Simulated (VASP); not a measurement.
# GaSb (F-43m) in VASP: further runs, part 2 of 2

VASP 6.6.1. The steps go on from the part before.

**5. Single point, PBE-based global hybrid with 75 % exact exchange**

POSCAR reads:

```
GaSb
1.0
    0.0000000000      3.0590000000      3.0590000000
    3.0590000000      0.0000000000      3.0590000000
    3.0590000000      3.0590000000      0.0000000000
Ga Sb
1 1
Direct
    0.0000000000      0.0000000000      0.0000000000
    0.2500000000      0.2500000000      0.2500000000
```

INCAR.step1 reads:

```
PREC = Accurate
ENCUT = 520
EDIFF = 1E-5
ISMEAR = 0
SIGMA = 0.01
LREAL = False
LASPH = True
NELM = 60
ALGO = Normal
ISIF = 2
LWAVE = True
LCHARG = False
GGA = PE
NBANDS = 16
LUSENCCL = False
```

INCAR.step2 reads:

```
PREC = Accurate
ENCUT = 520
EDIFF = 1E-7
ISMEAR = 0
SIGMA = 0.01
LREAL = False
LASPH = True
NELM = 60
ALGO = Normal
ISIF = 2
LWAVE = False
LCHARG = False
GGA = PE
LHFCALC = True
AEXX = 0.75
PRECFOCK = Normal
ISTART = 1
NBANDS = 16
LUSENCCL = False
```

KPOINTS reads:

```
Automatic mesh
0
Gamma
  6 6 6
```

Potentials or basis: VASP PAW PBE potentials, release 64 (Ga_d, Sb).

The run is started by

```sh
$ cat potpaw_PBE.64/Ga_d/POTCAR potpaw_PBE.64/Sb/POTCAR > POTCAR
$ cp INCAR.step1 INCAR
$ mpirun -np 1 vasp_std > vasp.out
$ cp INCAR.step2 INCAR
$ mpirun -np 1 vasp_std > vasp.out
```

OUTCAR:

```text
PREC = Accurate
   ENCUT = 520
   EDIFF = 1E-7
   ISMEAR = 0
   LREAL = False
   LASPH = True
   NELM = 60
   ISIF = 2
   GGA = PE
   LHFCALC = True
   AEXX = 0.75
   PRECFOCK = Normal
   ISTART = 1

 ion  position               nearest neighbor table
   1  0.000  0.000  0.000-   2 2.65   2 2.65   2 2.65   2 2.65
   2  0.250  0.250  0.250-   1 2.65   1 2.65   1 2.65   1 2.65

  LATTYP: Found a face centered cubic cell.
 ALAT       =     6.1180000000

  Lattice vectors:

 A1 = (   0.0000000000,   3.0590000000,   3.0590000000)
 A2 = (   3.0590000000,   0.0000000000,   3.0590000000)
 A3 = (   3.0590000000,   3.0590000000,   0.0000000000)

Analysis of symmetry for initial positions (statically):
=====================================================================
 Subroutine PRICEL returns:
 Original cell was already a primitive cell.

 Routine SETGRP: Setting up the symmetry group for a
 face centered cubic supercell.

 Subroutine GETGRP returns: Found 24 space group operations
 (whereof 24 operations were pure point group operations)
 out of a pool of 48 trial point group operations.

The static configuration has the point symmetry T_d .

Analysis of symmetry for dynamics (positions and initial velocities):
=====================================================================
 Subroutine PRICEL returns:
 Original cell was already a primitive cell.

 Routine SETGRP: Setting up the symmetry group for a
 face centered cubic supercell.

 Subroutine GETGRP returns: Found 24 space group operations
 (whereof 24 operations were pure point group operations)
 out of a pool of 48 trial point group operations.

The dynamic configuration has the point symmetry T_d .

[... 111 lines left out ...]
  Fermi-wavevector in a.u.,A,eV,Ry     =   1.113208  2.103657 16.860766  1.239231
  Thomas-Fermi vector in A             =   2.249790
   LORBIT       =      0    0 simple, 1 ext, 2 COOP (PROOUT), +10 PAW based schemes
   GGA     = PE    functional components
   LHFCALC =     T    Hartree Fock is set to
   PRECFOCK=normal    Normal, Fast or Accurate (Low or Medium for compatibility)
   ENCUT4O =  -1.0   cutoff for four orbital integrals eV
   NKREDX  =     1    reduce k-point grid by
   NKREDY  =     1    reduce k-point grid by
   NKREDZ  =     1    reduce k-point grid by
   AEXX    =    0.7500 exact exchange contribution
   HFSCREEN=    0.0000 screening length (either q_TF or 0.3 A-1)
   HFSCREENC=   0.0000 screening length for correlation (either q_TF or 0.3 A-1)
   ENCUTFOCK=  -1.0 apply spherical cutoff to Coloumb kernel
   IVDW    =     0    specifies the selected vdW correction
   LEPSILON=     F    determine dielectric tensor
   LRPA    =     F    only Hartree local field effects (RPA)
 non-spin polarized calculation
 Gauss-broadening in eV      SIGMA  =   0.01
  energy-cutoff  :      520.00
  volume of cell :       57.25
 maximum number of plane-waves:      1572
  NGX = 28; NGY = 28; NGZ = 28

 number of electron      17.9999986 magnetization

 Free energy of the ion-electron system (eV)
  ---------------------------------------------------
  ext. energy  EPLUGINS =         0.00000000
  ---------------------------------------------------
  free energy    TOTEN  =       -20.04266660 eV

  energy without entropy =      -20.04266660  energy(sigma->0) =      -20.04266660

 E-fermi :   1.4421     XC(G=0):  -3.3781

 val. band max:        1.3238295350   @ k =   0.0000   0.0000   0.0000
 cond. band min:       7.1995324265   @ k =   0.5000   0.5000   0.0000
 fundamental gap:      5.8757028915
 Fermi energy:         1.4421473875

 k-point     1 :       0.0000    0.0000    0.0000
  band No.  band energies     occupation
      1     -21.2487      2.00000
      2     -21.2487      2.00000
      3     -21.2487      2.00000
      4     -21.1867      2.00000
      5     -21.1867      2.00000
      6     -11.9639      2.00000
[... 281 lines left out ...]
      3     -21.2293      2.00000
      4     -21.1926      2.00000
      5     -21.1862      2.00000
      6      -8.4278      2.00000
[... 8 lines left out ...]
     15      18.1150      0.00000
     16      19.2680      0.00000

------------------------ aborting loop because EDIFF is reached ----------------------------------------

  FORCE on cell =-STRESS in cart. coord.  units (eV):
  Direction    XX          YY          ZZ          XY          YZ          ZX
  --------------------------------------------------------------------------------------
  -------------------------------------------------------------------------------------
  Total       -3.9796066     -3.9796066     -3.9796066     -0.0000000     -0.0000000     -0.0000000
  in kB     -111.3736113   -111.3736113   -111.3736113     -0.0000000     -0.0000000     -0.0000000
  external PRESSURE =    -111.3736113 kB  Pullay stress =       0.0000000 kB

 VOLUME and BASIS-vectors are now :
 -----------------------------------------------------------------------------
  energy-cutoff  :      520.00
  volume of cell :       57.25
      direct lattice vectors                 reciprocal lattice vectors
     0.000000000  3.059000000  3.059000000    -0.163452109  0.163452109  0.163452109
     3.059000000  0.000000000  3.059000000     0.163452109 -0.163452109  0.163452109
     3.059000000  3.059000000  0.000000000     0.163452109  0.163452109 -0.163452109

 POSITION                                       TOTAL-FORCE (eV/Angst)
 -----------------------------------------------------------------------------------
      0.00000      0.00000      0.00000        -0.000000     -0.000000     -0.000000
      1.52950      1.52950      1.52950         0.000000      0.000000      0.000000
 -----------------------------------------------------------------------------------
    total drift:                                0.000003     -0.000001      0.000002

  FREE ENERGIE OF THE ION-ELECTRON SYSTEM (eV)
  ---------------------------------------------------
  free  energy   TOTEN  =       -20.0426665952 eV

  energy  without entropy=      -20.0426665952  energy(sigma->0) =      -20.04266660
```

Wall time 52 min (1 × NVIDIA H100 80GB with 1 thread of AMD EPYC 7R13 (Zen 3), shared host); peak memory 1.3 GiB.

What came out:

```
Free energy            : -20.0427 eV
Pressure               : -11.1 GPa
Band gap on the k mesh : 5.88 eV (least direct gap 6.50 eV)
```

Caveat: the cell stands under tension; the PAW data sets were made with another functional, which shifts forces and pressure a little; spin-orbit coupling is left out, which moves the levels of the heavy elements. A k mesh can miss the band edges.

**6. Summary**

```csv
level,U,grid for exact exchange (PRECFOCK),share of exact exchange,gap on the mesh (eV),pressure (GPa)
r2SCAN+U,Ga d U = 2.0 eV,-,-,0.51,0.1
r2SCAN+U,Ga d U = 8.0 eV,-,-,0.71,-1.3
PBE-based global hybrid with 50 % exact exchange,-,Normal,0.5,3.30,-3.8
PBE-based global hybrid with 75 % exact exchange,-,Normal,0.75,5.88,-11.1
```

Alike in all rows: task single point; potentials or basis VASP PAW PBE potentials, release 64 (Ga_d, Sb); no spin polarisation; cell as given; k mesh 6 × 6 × 6; cutoff (eV) 520; smearing gaussian 0.01 eV.

On the cell as given the gap runs from 0.51 eV (r2SCAN+U) to 5.88 eV (PBE-based global hybrid with 75 % exact exchange). The pressure there spans -11.1 GPa (PBE-based global hybrid with 75 % exact exchange) to 0.1 GPa (r2SCAN+U); a positive pressure means that this level wants a larger cell, a negative one a smaller.

Caveats: the PAW data sets were made with another functional, which shifts forces and pressure a little; spin-orbit coupling is left out, which moves the levels of the heavy elements; semilocal functionals underestimate gaps, and a narrow one can read as zero (at least some runs); the U is typed as a test and isn't derived for this compound (at least some runs); the cell stands under tension (at least some runs).

Absolute energies hang on the potentials; compare differences alone.

**7. Comparison with measurements**

Step 2. A measured gap of GaSb is 0.811 eV (direct; 4.2 K; a printed reference work, data compilation); the calculated 0.51 eV misses it by -0.30 eV. Spin-orbit coupling on Ga, Sb is left out. The value is that of r2SCAN+U on a finite k mesh, which can miss the band edges, without temperature or zero-point motion.
